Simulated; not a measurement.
# ScB2: elastic constants, part 2 of 2

Aim: for ScB2, tighten the relaxation for response calculations and get the elastic tensor.

DFT PBE, scalar-relativistic, plane waves, PAW.

### Step 3. Strained cells: the elastic tensor

input.yaml

```yaml
crystal:
  lattice:
    - [3.1420966277, 0.0, 0.0]
    - [-1.5710483138, 2.7211355007, 0.0]
    - [0.0, 0.0, 3.5269147769]
  atoms:
    - { symbol: Sc, position: [0.0, 0.0, 0.0] }
    - { symbol: B, position: [0.3333333333, 0.6666666667, 0.5] }
    - { symbol: B, position: [0.6666666667, 0.3333333333, 0.5] }
basis:
  ecutwfc: 420
kpoints:
  mp_grid: { grid: [15, 15, 12] }
hamiltonian:
  xc: pbe
scf:
  occupations: { method: fermi_dirac, width: 0.15 }
output:
  forces: true
  stress: true
  eigenvalues: true
elastic:
  mode: relaxed_ion
  amplitude: 0.005
  stencil: two_point
```

Run with:

```console
dft run input.yaml --threads 1 --pin off --max-ram 2560MiB --backend cpu --events-out ev --progress --plain --runs-dir out
```

What it wrote:

```text
Warning: RAYON_NUM_THREADS=1 ignored (pool sized by the plan → 1); use --threads N
band count auto-derived: 14 (N_el = 17.0; filled up to band 9; 13 by the electrons, moments and atoms)
Engine: dft, x86_64-unknown-linux-gnu
Pseudopotentials: kind: paw
Pseudopotential: Sc, paw, valence charge 11, recommended cutoff 420 eV (normal), Sc.paw
Pseudopotential: B, paw, valence charge 3, recommended cutoff 420 eV (normal), B.paw
Functional definition: PBE
  parameter kappa = 0.804
  parameter beta = 0.06672455060314922
  exchange = pbe_x(kappa = kappa, mu = beta*pi^2/3)
  correlation = pbe_c(beta = beta)
Crystal: 3 atoms, lattice volume = 30.155 Å³
Basis set: ecut = 420 eV, 563 PW (Γ), exchange–correlation on 48×48×48 points (8 copies of the dense FFT grid, shifted against one another)
Bands: 14, of which v1, the nominal top of the filled ones, is band 9 counted from 1 (8 counted from 0)
Symmetry: 24 space group operations
Space group: P6/mmm (ITA 191), of the structure as read, at distance tolerance 3.1e-5 Å
k-points: 189 of 2700
Non-local potential: Sc, projectors of the file, l = 0: 3, l = 1: 2, l = 2: 3, l = 3: 1
Non-local potential: B, projectors of the file, l = 0: 2, l = 1: 2, l = 2: 1
PAW form: soft (Blöchl's): semilocal exchange-correlation on the pseudo side does not see the compensation charge
PAW one-centre angular grid: Sc, 590 points (default); XC on 64 Gauss nodes
PAW one-centre angular grid: B, 110 points (default); XC on 64 Gauss nodes
Initial density: superposition of atomic densities (neutral atoms: chi_scale 0, normalization atom), corrected by the library's trained network
Initial wavefunctions: pseudopotential atomic-orbital guess
Functional: x = pbe(κ = 0.804, μ = 0.2195149727645171), c = pbe(β = 0.06672455060314922)
SCF iter   1: F=—  HF=-2450.202209 eV  |F-HF|=—  |Δ(HF+E_count)|=         —  Δρ=1.97e-3  dr2=2.00e-3  ethr=1.77e-3  ⟨swp⟩=4.4  Hψ=12635  notcnv=0
preconditioner: auto → none  [metal: Δε(μ)=0.016 eV  Ē_g=8.908 eV  σ=0.150 eV  W_gap=0.03  n_scr=8 (ndim 8)  ℏωp=20.3 eV  f_vac=0.000  D(μ)=0.91/eV (n_scr^D=8)  sad-step TF]
SCF iter   2: F=—  HF=-2450.201644 eV  |F-HF|=—  |Δ(HF+E_count)|=   5.65e-4  Δρ=1.36e-3  dr2=1.17e-3  ethr=1.18e-5  ⟨swp⟩=1.0  Hψ=4164  notcnv=0
SCF iter   3: F=—  HF=-2450.201353 eV  |F-HF|=—  |Δ(HF+E_count)|=   2.91e-4  Δρ=1.80e-4  dr2=1.01e-5  ethr=6.91e-6  ⟨swp⟩=2.3  Hψ=3311  notcnv=0
SCF iter   4: F=—  HF=-2450.201340 eV  |F-HF|=—  |Δ(HF+E_count)|=   1.28e-5  Δρ=2.61e-5  dr2=8.90e-8  ethr=5.92e-8  ⟨swp⟩=2.2  Hψ=4086  notcnv=0
SCF iter   5: F=—  HF=-2450.201340 eV  |F-HF|=—  |Δ(HF+E_count)|=   4.15e-7  Δρ=7.34e-6  dr2=1.25e-8  ethr=5.23e-10  ⟨swp⟩=2.0  Hψ=4282  notcnv=0
SCF iter   6: F=—  HF=-2450.201340 eV  |F-HF|=—  |Δ(HF+E_count)|=   5.38e-9  Δρ=5.65e-7  dr2=4.40e-11  ethr=7.37e-11  ⟨swp⟩=2.0  Hψ=4260  notcnv=0
SCF iter   7: F=—  HF=-2450.201340 eV  |F-HF|=—  |Δ(HF+E_count)|=  2.32e-11  Δρ=7.06e-8  dr2=7.03e-13  ethr=2.59e-13 (applied; sched 1.00e-12)  ⟨swp⟩=2.0  Hψ=4289  notcnv=0
SCF iter   8: F=-2450.201340 eV  HF=-2450.201340 eV  |F-HF|=4.55e-13  |Δ(HF+E_count)|=  9.09e-13  Δρ=5.17e-9  dr2=3.30e-15  ethr=1.00e-12  ⟨swp⟩=4.1  Hψ=7437  notcnv=0
SCF 1 converged in 8 iterations: F = -2450.201340 eV  dr2 = 3.30e-15
Crystal: 3 atoms, lattice volume = 30.005 Å³
Symmetry: 8 space group operations
k-points: 448 of 2700
Initial density: handed on by an earlier stage of this run
Initial wavefunctions: pseudopotential atomic-orbital guess (no wavefunctions were taken with the density)
iter 1 solved again at ethr=6.11e-5 eV; its pass at ethr=3.10e-3 eV (dr2=1.04e-2 eV) is discarded
SCF iter   1: F=—  HF=-2450.203874 eV  |F-HF|=—  |Δ(HF+E_count)|=         —  Δρ=7.07e-3  dr2=1.02e-2  ethr=6.11e-5  ⟨swp⟩=1.0  Hψ=39815  notcnv=0
preconditioner: auto → none  [metal: Δε(μ)=0.002 eV  Ē_g=8.978 eV  σ=0.150 eV  W_gap=0.00  n_scr=8 (ndim 8)  ℏωp=20.3 eV  f_vac=0.000  D(μ)=0.90/eV (n_scr^D=8)]
SCF iter   2: F=—  HF=-2450.200540 eV  |F-HF|=—  |Δ(HF+E_count)|=   3.33e-3  Δρ=2.38e-3  dr2=1.21e-3  ethr=6.02e-5  ⟨swp⟩=2.5  Hψ=9947  notcnv=0
SCF iter   3: F=—  HF=-2450.200176 eV  |F-HF|=—  |Δ(HF+E_count)|=   3.64e-4  Δρ=1.89e-4  dr2=5.37e-6  ethr=7.13e-6  ⟨swp⟩=2.6  Hψ=10172  notcnv=0
SCF iter   4: F=—  HF=-2450.200164 eV  |F-HF|=—  |Δ(HF+E_count)|=   1.18e-5  Δρ=2.99e-5  dr2=1.17e-7  ethr=3.16e-8  ⟨swp⟩=2.5  Hψ=9220  notcnv=0
SCF iter   5: F=—  HF=-2450.200165 eV  |F-HF|=—  |Δ(HF+E_count)|=   1.04e-6  Δρ=3.08e-6  dr2=1.71e-9  ethr=6.87e-10  ⟨swp⟩=2.0  Hψ=9731  notcnv=0
SCF iter   6: F=—  HF=-2450.200165 eV  |F-HF|=—  |Δ(HF+E_count)|=   1.35e-9  Δρ=3.89e-7  dr2=2.81e-11  ethr=1.00e-11  ⟨swp⟩=2.6  Hψ=9932  notcnv=0
SCF iter   7: F=—  HF=-2450.200165 eV  |F-HF|=—  |Δ(HF+E_count)|=  5.91e-12  Δρ=4.57e-8  dr2=4.95e-13  ethr=1.65e-13 (applied; sched 1.00e-12)  ⟨swp⟩=2.1  Hψ=8698  notcnv=0
SCF iter   8: F=-2450.200165 eV  HF=-2450.200165 eV  |F-HF|=1.36e-12  |Δ(HF+E_count)|=    0.00e0  Δρ=9.12e-9  dr2=1.76e-14  ethr=1.00e-12  ⟨swp⟩=4.0  Hψ=17730  notcnv=0
SCF 2 converged in 8 iterations: F = -2450.200165 eV  dr2 = 1.76e-14
relax step   1: F+E_penalty+E_count = -2450.20016530 eV  Δ(F+E_penalty+E_count) = +0.000e0 eV  max|allowed force component| = 4.307e-3 eV/Å  Δτ_max = 0.0000 Å  (8 SCF iters, accepted)
[... from here on, the SCF cycles and remarks between the steps are left out ...]
relax step   2: F+E_penalty+E_count = -2450.20016580 eV  Δ(F+E_penalty+E_count) = -5.016e-7 eV  max|allowed force component| = 2.670e-3 eV/Å  Δτ_max = 0.0001 Å  (9 SCF iters, accepted)
relax step   3: F+E_penalty+E_count = -2450.20016611 eV  Δ(F+E_penalty+E_count) = -3.133e-7 eV  max|allowed force component| = 1.169e-6 eV/Å  Δτ_max = 0.0001 Å  (9 SCF iters, accepted)
relax step   1: F+E_penalty+E_count = -2450.20017121 eV  Δ(F+E_penalty+E_count) = +0.000e0 eV  max|allowed force component| = 6.150e-3 eV/Å  Δτ_max = 0.0000 Å  (8 SCF iters, accepted)
relax step   2: F+E_penalty+E_count = -2450.20017287 eV  Δ(F+E_penalty+E_count) = -1.666e-6 eV  max|allowed force component| = 1.534e-5 eV/Å  Δτ_max = 0.0003 Å  (9 SCF iters, accepted)
relax step   1: F+E_penalty+E_count = -2450.20090317 eV  Δ(F+E_penalty+E_count) = +0.000e0 eV  max|allowed force component| = 1.898e-4 eV/Å  Δτ_max = 0.0000 Å  (7 SCF iters, accepted)
relax step   2: F+E_penalty+E_count = -2450.20090317 eV  Δ(F+E_penalty+E_count) = -9.868e-10 eV  max|allowed force component| = 1.169e-4 eV/Å  Δτ_max = 0.0000 Å  (9 SCF iters, accepted)
relax step   3: F+E_penalty+E_count = -2450.20090317 eV  Δ(F+E_penalty+E_count) = -6.021e-10 eV  max|allowed force component| = 2.829e-6 eV/Å  Δτ_max = 0.0000 Å  (8 SCF iters, accepted)
relax step   1: F+E_penalty+E_count = -2450.20090317 eV  Δ(F+E_penalty+E_count) = +0.000e0 eV  max|allowed force component| = 1.898e-4 eV/Å  Δτ_max = 0.0000 Å  (7 SCF iters, accepted)
relax step   2: F+E_penalty+E_count = -2450.20090317 eV  Δ(F+E_penalty+E_count) = -9.877e-10 eV  max|allowed force component| = 1.169e-4 eV/Å  Δτ_max = 0.0000 Å  (9 SCF iters, accepted)
relax step   3: F+E_penalty+E_count = -2450.20090317 eV  Δ(F+E_penalty+E_count) = -5.998e-10 eV  max|allowed force component| = 2.829e-6 eV/Å  Δτ_max = 0.0000 Å  (8 SCF iters, accepted)
iter 1 solved again at ethr=1.00e-12 eV; its pass at ethr=3.10e-3 eV (dr2=2.24e-11 eV) is discarded
SCF iter   1: F=—  HF=-2450.200914 eV  |F-HF|=—  |Δ(HF+E_count)|=         —  Δρ=5.76e-7  dr2=2.27e-11  ethr=1.00e-12  ⟨swp⟩=2.5  Hψ=59669  notcnv=0
SCF iter   2: F=—  HF=-2450.200903 eV  |F-HF|=—  |Δ(HF+E_count)|=   1.11e-5  Δρ=3.05e-7  dr2=7.50e-12  ethr=1.33e-13 (applied; sched 1.00e-12)  ⟨swp⟩=3.1  Hψ=22653  notcnv=0
SCF iter   3: F=—  HF=-2450.200903 eV  |F-HF|=—  |Δ(HF+E_count)|=  5.00e-12  Δρ=1.99e-7  dr2=2.93e-12  ethr=4.41e-14 (applied; sched 1.00e-12)  ⟨swp⟩=1.0  Hψ=10192  notcnv=0
SCF iter   4: F=—  HF=-2450.200903 eV  |F-HF|=—  |Δ(HF+E_count)|=  3.18e-12  Δρ=1.23e-7  dr2=1.04e-12  ethr=1.73e-14 (applied; sched 1.00e-12)  ⟨swp⟩=1.0  Hψ=10206  notcnv=0
SCF iter   5: F=—  HF=-2450.200903 eV  |F-HF|=—  |Δ(HF+E_count)|=    0.00e0  Δρ=9.80e-8  dr2=6.60e-13  ethr=6.14e-15 (applied; sched 1.00e-12)  ⟨swp⟩=1.0  Hψ=10192  notcnv=0
SCF iter   6: F=—  HF=-2450.200903 eV  |F-HF|=—  |Δ(HF+E_count)|=  1.36e-12  Δρ=4.91e-8  dr2=1.62e-13  ethr=3.88e-15 (applied; sched 1.00e-12)  ⟨swp⟩=1.9  Hψ=13355  notcnv=0
iter 7 did not close the SCF: its close was put off for the readings that it lacked (scf_convergence_deferred on its scf_iter line)
SCF iter   7: F=-2450.200903 eV  HF=-2450.200903 eV  |F-HF|=0.00e0  |Δ(HF+E_count)|=  4.55e-13  Δρ=2.01e-8  dr2=2.60e-14  ethr=9.51e-16 (applied; sched 1.00e-12)  ⟨swp⟩=2.4  Hψ=13984  notcnv=0
iter 8 did not close the SCF: its close was put off for the readings that it lacked (scf_convergence_deferred on its scf_iter line)
SCF iter   8: F=-2450.200903 eV  HF=-2450.200903 eV  |F-HF|=1.36e-12  |Δ(HF+E_count)|=  9.09e-13  Δρ=7.31e-9  dr2=3.15e-15  ethr=5.88e-16 (applied; sched 1.00e-12)  ⟨swp⟩=1.0  Hψ=10208  notcnv=0
iter 9 did not close the SCF: its close was put off for the readings that it lacked (scf_convergence_deferred on its scf_iter line)
SCF iter   9: F=-2450.200903 eV  HF=-2450.200903 eV  |F-HF|=4.55e-13  |Δ(HF+E_count)|=  9.09e-13  Δρ=3.39e-9  dr2=6.30e-16  ethr=5.88e-16 (applied; sched 1.00e-12)  ⟨swp⟩=1.0  Hψ=10192  notcnv=0
iter 10 did not close the SCF: its close was put off for the readings that it lacked (scf_convergence_deferred on its scf_iter line)
SCF iter  10: F=-2450.200903 eV  HF=-2450.200903 eV  |F-HF|=9.09e-13  |Δ(HF+E_count)|=  9.09e-13  Δρ=5.47e-10  dr2=7.18e-17  ethr=5.88e-16 (applied; sched 1.00e-12)  ⟨swp⟩=1.0  Hψ=10192  notcnv=0
SCF iter  11: F=-2450.200903 eV  HF=-2450.200903 eV  |F-HF|=0.00e0  |Δ(HF+E_count)|=  1.36e-12  Δρ=6.24e-11  dr2=4.46e-19  ethr=1.00e-12  ⟨swp⟩=1.0  Hψ=23303  notcnv=0
SCF 18 converged in 11 iterations: F = -2450.200903 eV  dr2 = 4.46e-19
SCF converged after 8 iterations
Free energy (F): -2450.201340 eV
Harris-Foulkes:  -2450.201340 eV  (|F-HF|=4.55e-13)
Internal energy: -2450.134879 eV  (E = F + TS)
E sigma→0 (E₀):  -2450.168109 eV
Entropy (-TS):   -0.066461 eV (-22.154 meV/atom)
Fermi energy:    12.108600 eV
--- Per-component energies (eV) ---
  E_band       = -91.469789
  E_kinetic    = 362.063373
  E_local      = -735.716824  (includes V_loc(G=0)·N_el)
  E_nonlocal   = 103.883487
  E_hartree    = 254.027527
  E_xc         = -170.957611
  E_vxc        = -208.688628  (∫ρ·V_xc dr)
  E_paw        = -1112.471550  (= ΣΔE_a)
  E_vpaw       = -121.066251  (= ΣTr[D̂ρ^β])
  E_aug_tail   = 0.000002  (compensation charges beyond the density's cutoff)
  E_ewald      = -1150.963282
  E_smearing   = -0.066461  (= −TS)
  E_closure    = 0.000000  (closes the sum)
  Σ components = -2450.201340   (vs F -2450.201340, Δ=0.00e0)
--- Forces (eV/Å), atoms counted from 1 ---
  atom   1  Sc    -0.00000000     0.00000000     0.00000000
  atom   2  B      0.00000000     0.00000000    -0.00000000
  atom   3  B     -0.00000000     0.00000000     0.00000000
  max |Σ_I F_I| component: 7.40e-17 eV/Å
--- Stress (GPa, compression-positive) ---
       -0.004991       0.000000      -0.000000
        0.000000      -0.004991       0.000000
       -0.000000       0.000000       0.000113
  P = ⅓ Tr σ = -0.0033 GPa (-0.033 kbar)
--- Band table (eV; the first three rows and the last of 189) ---
  k-point 0: bands = ["-36.1958", "-14.9190", "-14.6100", "-14.6100", "0.4624", "10.4582", "11.2112", "11.2112", "11.6570", "16.1677", "16.1677", "16.9004", "16.9004", "18.6450"]
  k-point 1: bands = ["-36.1951", "-14.9313", "-14.6092", "-14.6092", "0.5392", "9.8580", "11.2682", "11.2682", "12.2152", "15.8945", "15.8945", "16.7624", "16.7624", "19.0243"]
  k-point 2: bands = ["-36.1932", "-14.9649", "-14.6070", "-14.6070", "0.7603", "8.8985", "11.4359", "11.4359", "13.0608", "15.3613", "15.3613", "16.3820", "16.3820", "19.0493"]
  k-point 188: bands = ["-36.1074", "-14.9544", "-14.9378", "-14.9378", "5.0098", "5.0098", "7.8699", "10.5527", "10.5527", "16.5981", "17.8926", "17.8926", "18.3258", "18.3258"]
--- Elastic constants: 3 strain directions × 2 members + reference (group order 24) ---
  dense FFT box of the reference and of every strained cell: 24×24×24
  strains applied: 11, 33, 23; error gains: componentwise 1.00 (the most a stress slope's error grows in a printed constant), spectral 1.41 (1 for all six strains in a standard setting)
  C = ∂σ_k/∂η_j (tension-positive GPa; Voigt order 11 22 33 23 13 12):
       494.520     48.829     67.739     -0.000      0.000     -0.000
        48.829    494.520     67.739      0.000     -0.000     -0.000
        67.747     67.747    368.452      0.000     -0.000      0.000
         0.000     -0.000     -0.000    182.284      0.000      0.000
        -0.000      0.000     -0.000     -0.000    182.284     -0.000
        -0.000      0.000     -0.000     -0.000     -0.000    222.845
  reference stress σ⁰ (GPa):      0.005      0.005     -0.000     -0.000      0.000     -0.000
  C* (energy form; C + prestress term) asymmetry max|C*_kj − C*_jk| = 2.674e-3 GPa — a small one proves nothing (zero by symmetry where the batch's group is 432, −43m or m−3m); a large one is finite-difference/SCF noise where every solve meets its electron count
  moduli (Voigt/Reuss/Hill, GPa): K = 191.79/189.26/190.53   G = 195.69/192.52/194.11   E = 434.70   ν = 0.120
  mechanically stable: yes (min eigenvalue of sym C = 182.28 GPa)
  the stresses are not corrected for the forces that the relaxations left standing (`elastic.f_tol`)
  strain η (Voigt 11):  stress-route row diagonal C_11 = 494.52 GPa, energy-path curvature d²(F+E_count+ΔE)/dδ²/Ω₀ = 494.50 GPa
         δ    σ_11 (GPa)             F (eV)   n_scf  n_hpsi   n_pw
    -5.000e-3      -2.5031       -2450.2001661      11  124067    600   relax 3 steps, max|allowed force component| 1.17e-6 eV/Å
     5.000e-3       2.4421       -2450.2001729      11  125187    612   relax 2 steps, max|allowed force component| 1.53e-5 eV/Å
  strain η (Voigt 33):  stress-route row diagonal C_33 = 368.45 GPa, energy-path curvature d²(F+E_count+ΔE)/dδ²/Ω₀ = 368.39 GPa
         δ    σ_33 (GPa)             F (eV)   n_scf  n_hpsi   n_pw
    -5.000e-3      -1.8650       -2450.2004627       7   43401    600   relax 0 steps, max|allowed force component| 1.73e-16 eV/Å
     5.000e-3       1.8196       -2450.2004633       5   37330    612   relax 0 steps, max|allowed force component| 8.02e-17 eV/Å
  strain η (Voigt 23):  stress-route row diagonal C_44 = 182.28 GPa, energy-path curvature d²(F+E_count+ΔE)/dδ²/Ω₀ = 182.27 GPa
         δ    σ_23 (GPa)             F (eV)   n_scf  n_hpsi   n_pw
    -5.000e-3      -0.9114       -2450.2009032      11  203381    607   relax 3 steps, max|allowed force component| 2.83e-6 eV/Å
     5.000e-3       0.9114       -2450.2009032      11  203308    607   relax 3 steps, max|allowed force component| 2.83e-6 eV/Å
```

Run time: 2.4 min. Hardware: 1 thread of an x86-64 CPU, shared host; peak memory 0.7 GiB.

What follows for a polycrystal (Hill averages; density 3.666 g/cm³):

| quantity | value |
| --- | --- |
| bulk modulus B | 190.5 GPa |
| shear modulus G | 194.1 GPa |
| B/G | 0.98 |
| universal anisotropy index | 0.10 |
| sound speeds v_l, v_t | 11071, 7276 m/s |
| Debye temperature Θ | 1099 K |

Young's modulus by Cartesian direction:

| direction | E (GPa) |
| --- | --- |
| (1, 0, 0) | 479 |
| (0, 1, 0) | 479 |
| (0, 0, 1) | 352 |
| (1, 1, 0) | 479 |
| (1, 0, 1) | 412 |
| (0, 1, 1) | 412 |
| (1, 1, 1) | 434 |

### Step 4. Summary of results

What follows sums up all 2 parts.

| quantity | value |
| --- | --- |
| C11, C12, C44 (relaxed-ion) | 495, 49, 182 GPa |
| C33, C13, C66 (relaxed-ion) | 368, 68, 223 GPa |
| B, G, E (Hill) (relaxed-ion) | 191, 194, 435 GPa |
| Poisson ratio (relaxed-ion) | 0.12 |
| Debye temperature | 1099 K |

**Reading.** The tensor is positive definite (least eigenvalue 182 GPa), so the crystal resists every homogeneous strain. By Pugh's rule of thumb B/G = 0.98 (under 1.75) points to a brittle solid; Young's modulus ranges from about 352 to 479 GPa with direction. Against the measured lattice constant a of ScB2, 3.146 Å (a printed reference work, data compilation), the calculated 3.142 Å is off by -0.1 %. That is the cell relaxed with PBE. A measured lattice constant c of ScB2 is 3.517 Å (a printed reference work, data compilation); the calculated 3.527 Å misses it by +0.3 %. The calculation is for a static lattice.
